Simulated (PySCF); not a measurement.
# doublet [BF3]+: levels of theory compared

Aim: a comparison of 5 runs (UHF/3-21G, UB3LYP/6-31G*, U-wB97X/aug-cc-pVDZ, UB3LYP/aug-cc-pVDZ, UCAM-B3LYP/aug-cc-pVDZ) of doublet [BF3]+. Input form: a Python script.

Program for the calculation: PySCF 2.14.0.

1 further run of the same task is left out (set aside as unsound or not needed).

**Experimental background.**

Boron trifluoride is a planar molecule of $D_{3h}$ symmetry. A compiled B–F distance, obtained from electron diffraction and infrared data, is $1.313$ Å [8].

Compiled vibrational fundamentals for the isotopologue $^{10}$BF$_3$ are $888\ \mathrm{cm^{-1}}$ for $\nu_1$ ($A_1'$), $718\ \mathrm{cm^{-1}}$ for $\nu_2$ ($A_2''$), $1505\ \mathrm{cm^{-1}}$ for $\nu_3$ ($E'$) and $482\ \mathrm{cm^{-1}}$ for $\nu_4$ ($E'$) [6]. In absolute terms the boron mass matters most for $\nu_3$, which lies some $50\ \mathrm{cm^{-1}}$ lower in the more abundant $^{11}$BF$_3$, whereas $\nu_1$ leaves the boron atom at rest and is almost unaffected. Compared with a static calculation, vibrational averaging lengthens the bond by a few thousandths of an ångström, and anharmonicity places the fundamentals about 1–2 % below the harmonic wavenumbers.

The compiled enthalpy of formation of the gas from the elements is $-271.082\ \mathrm{kcal\,mol^{-1}}$ at 0 K [1] and $-1135.95 \pm 0.8\ \mathrm{kJ\,mol^{-1}}$ at 298.15 K [2]. The standard molar entropy of the gas at 298.15 K is given as $254.12\ \mathrm{J\,mol^{-1}\,K^{-1}}$ [5].

Compiled ionisation energies from ultraviolet photoelectron spectroscopy cover four bands. The first, assigned to $1a_2'$, has an adiabatic energy of $15.57 \pm 0.02$ eV and a vertical energy of $15.95 \pm 0.02$ eV [4]. In the same order, the values are $16.30 \pm 0.01$ and $16.67 \pm 0.01$ eV for $1e''$, $16.92 \pm 0.01$ and $17.14 \pm 0.01$ eV for $3e'$, and $18.98 \pm 0.01$ and $19.13 \pm 0.02$ eV for $1a_2''$ [4]. The assignment of the first three bands is disputed: another study gives them to $3e'$, $1a_2'$ and $1e''$, in that order [4]. The gap between adiabatic and vertical energies narrows from $0.38$ eV in the first band to $0.15$ eV in the last.

Vacuum-ultraviolet absorption was measured with synchrotron radiation on gas enriched in $^{10}$B, at pressures up to 101 kPa; the uncertainty of $\pm 0.25$ nm on each peak reflects the spectrometer resolution [3]. The absorption in this range is very weak. Peaks occur at $137.88$, $139.41$ and $140.76$ nm in one band, and at $154.56$, $157.37$ and $159.95$ nm in a second [3]. A third band has peaks at $193.97$, $195.59$, $197.04$, $198.62$, $200.16$, $201.70$ and $203.37$ nm, tentatively read as a vibrational series of a transition that changes the molecular symmetry [3]. Neighbouring peaks in this band are about $0.05$ eV apart; if the reading is right, they mark vibronic levels, and no single one gives the vertical excitation energy. At shorter wavelengths, earlier work quoted in the same paper found its longest-wavelength distinctive feature at 95 nm, with a peak cross section of 45 Mb [3].

The compiled average dipole polarizability of the ground state is $3.31 \times 10^{-24}\ \mathrm{cm^3}$ [7]. This is well above the usual electronic polarizability, about $2.4 \times 10^{-24}\ \mathrm{cm^3}$, and is unsuited to comparison with a purely electronic result.

Compiled nuclear magnetic resonance data give a $^{19}$F shift of $-131$ ppm relative to CFCl$_3$, a $^{11}$B shift of $10$ ppm relative to Et$_2$O·BF$_3$, and a one-bond $^{11}$B–$^{19}$F coupling of $15$ Hz [9].

Sources

[1] a printed reference work, on thermochemical data of barium, beryllium, bismuth, boron compounds
[2] a printed reference work, on standard thermochemical values of elements and compounds
[3] "High-resolution, vacuum-ultraviolet absorption spectrum of boron trifluoride" (2014, arXiv:1410.4737)
[4] a printed reference work, on ultraviolet photoelectron ionization energies of small molecules
[5] a printed reference work, on thermodynamic functions of common elements and compounds
[6] a printed reference work, on vibrational frequencies of planar XY3 molecules and ions
[7] a printed reference work, on average electric dipole polarizabilities of molecules
[8] a printed reference work, on gas-phase structures of small inorganic molecules
[9] a printed reference work, on NMR chemical shifts and coupling constants of heteronuclei

The runs below aren't set against these values.

### 1 The system as given

The species is [BF3]+ (4 atoms), meant as a doublet with charge +1. SMILES of the parent species: `FB(F)F`. Geometry: relaxed at PBE0-D4/def2-TZVP. That shape belongs to the parent species and isn't relaxed for this state.

Bond lengths: F1–B2 1.311 Å, B2–F3 1.311 Å, B2–F4 1.311 Å. Angles: F1–B2–F3 120.0°, F1–B2–F4 120.0°, F3–B2–F4 120.0°.

### 2 A single-point energy at UHF/3-21G (run 1)

input.py

```python
from pyscf import gto

system = gto.Mole()
system.atom = '''
F    0.543870   0.210740   1.174280
B    0.000020   0.000000   0.000010
F   -0.265170  -1.223510  -0.389620
F   -0.278730   1.012770  -0.784660
'''
system.charge = 1
system.max_memory = 1860
system.spin = 1
system.basis = '3-21g'
system.verbose = 3
system.build()

myscf = system.UHF()
myscf.conv_tol = 1e-10
myscf.kernel()
if not myscf.converged:
    myscf = myscf.newton().run(myscf.mo_coeff, myscf.mo_occ)

e_final = myscf.e_tot
print('E = %.10f Eh' % e_final)
```

Started as:

```console
$ OMP_NUM_THREADS=1 python input.py
```

Output:

```text
converged SCF energy = -320.856225715931  <S^2> = 0.77768994  2S+1 = 2.0275009
E = -320.8562257159 Eh
```

Wall time 0.89 s (1 thread of Arm Neoverse V1, shared host); peak memory 0.12 GiB.

### 3 The energy at UB3LYP/6-31G(d) (spherical functions) (run 2)

input.py

```python
from pyscf import gto, dft

mol = gto.M(
    atom='''
F        0.543870       0.210740       1.174280
B        0.000020       0.000000       0.000010
F       -0.265170      -1.223510      -0.389620
F       -0.278730       1.012770      -0.784660
''',
    verbose=3,
    charge=1,
    spin=1,
    max_memory=1860,
    basis='6-31g*',
)

mf = dft.UKS(mol, xc='b3lyp')
mf.conv_tol = 1e-10
mf.grids.level = 5
mf.kernel()
if not mf.converged:
    mf = mf.newton().run(mf.mo_coeff, mf.mo_occ)

e_final = mf.e_tot
print('E(%s) = %.9f' % ('B3LYP', e_final))
```

Started as:

```console
$ OMP_NUM_THREADS=1 python input.py
```

Output:

```text
converged SCF energy = -324.005391893834  <S^2> = 0.75473944  2S+1 = 2.0047338
E(B3LYP) = -324.005391894
```

It took 13 s on 1 thread of Arm Neoverse V1, shared host; peak memory 0.31 GiB.

Runs 3 to 4 aren't shown in full; the table further down has their settings and results.

### 4 A single-point energy at UCAM-B3LYP/aug-cc-pVDZ (run 5)

job.py

```python
from pyscf import gto, dft

mol = gto.M(
    atom=[
    ('F', (0.543870, 0.210740, 1.174280)),
    ('B', (0.000020, -0.000000, 0.000010)),
    ('F', (-0.265170, -1.223510, -0.389620)),
    ('F', (-0.278730, 1.012770, -0.784660)),
],
    basis='aug-cc-pvdz',
    spin=1,
    charge=1,
    max_memory=1860,
    verbose=3,
)

myscf = dft.UKS(mol)
myscf.xc = 'cam-b3lyp'
myscf.conv_tol = 1e-10
myscf.grids.level = 5
myscf.kernel()
if not myscf.converged:
    myscf = myscf.newton().run(myscf.mo_coeff, myscf.mo_occ)

energy = myscf.e_tot
print('E(%s) = %.9f' % ('CAM-B3LYP', energy))
```

Started as:

```console
$ OMP_NUM_THREADS=1 python job.py
```

Output:

```text
converged SCF energy = -323.939992366522  <S^2> = 0.75669708  2S+1 = 2.0066859
E(CAM-B3LYP) = -323.939992367
```

Run time: 27 s. Hardware: 1 thread of Arm Neoverse V1, shared host; peak memory 0.47 GiB.

### 5 The series

| run | level | integration grid | energy (Eh) | HOMO energy (eV) | LUMO energy (eV) | ⟨S²⟩ | wall time |
| --- | --- | --- | --- | --- | --- | --- | --- |
| 1 | UHF/3-21G | – | -320.856226 | -23.81 | -15.51 | 0.778 | 0.89 s |
| 2 | UB3LYP/6-31G* (spherical functions) | 5 | -324.005392 | -20.98 | -18.34 | 0.755 | 13 s |
| 3 | U-wB97X/aug-cc-pVDZ | 5 | -323.946245 | -23.77 | -16.43 | 0.756 | 29 s |
| 4 | UB3LYP/aug-cc-pVDZ | 5 | -324.034520 | -21.23 | -18.62 | 0.755 | 23 s |
| 5 | UCAM-B3LYP/aug-cc-pVDZ | 5 | -323.939992 | -22.83 | -17.44 | 0.757 | 27 s |

### 6 Outcome

| quantity | value |
| --- | --- |
| run 5: total energy | -323.93999 Eh |
| run 5: HOMO energy (highest over α and β) | -22.83 eV |
| run 5: LUMO energy (lowest over α and β) | -17.44 eV |
| run 5: ⟨S²⟩ | 0.757 |

In words: Totals of different functionals can't be ranked against each other. All runs together took 92 s, the longest 29 s.
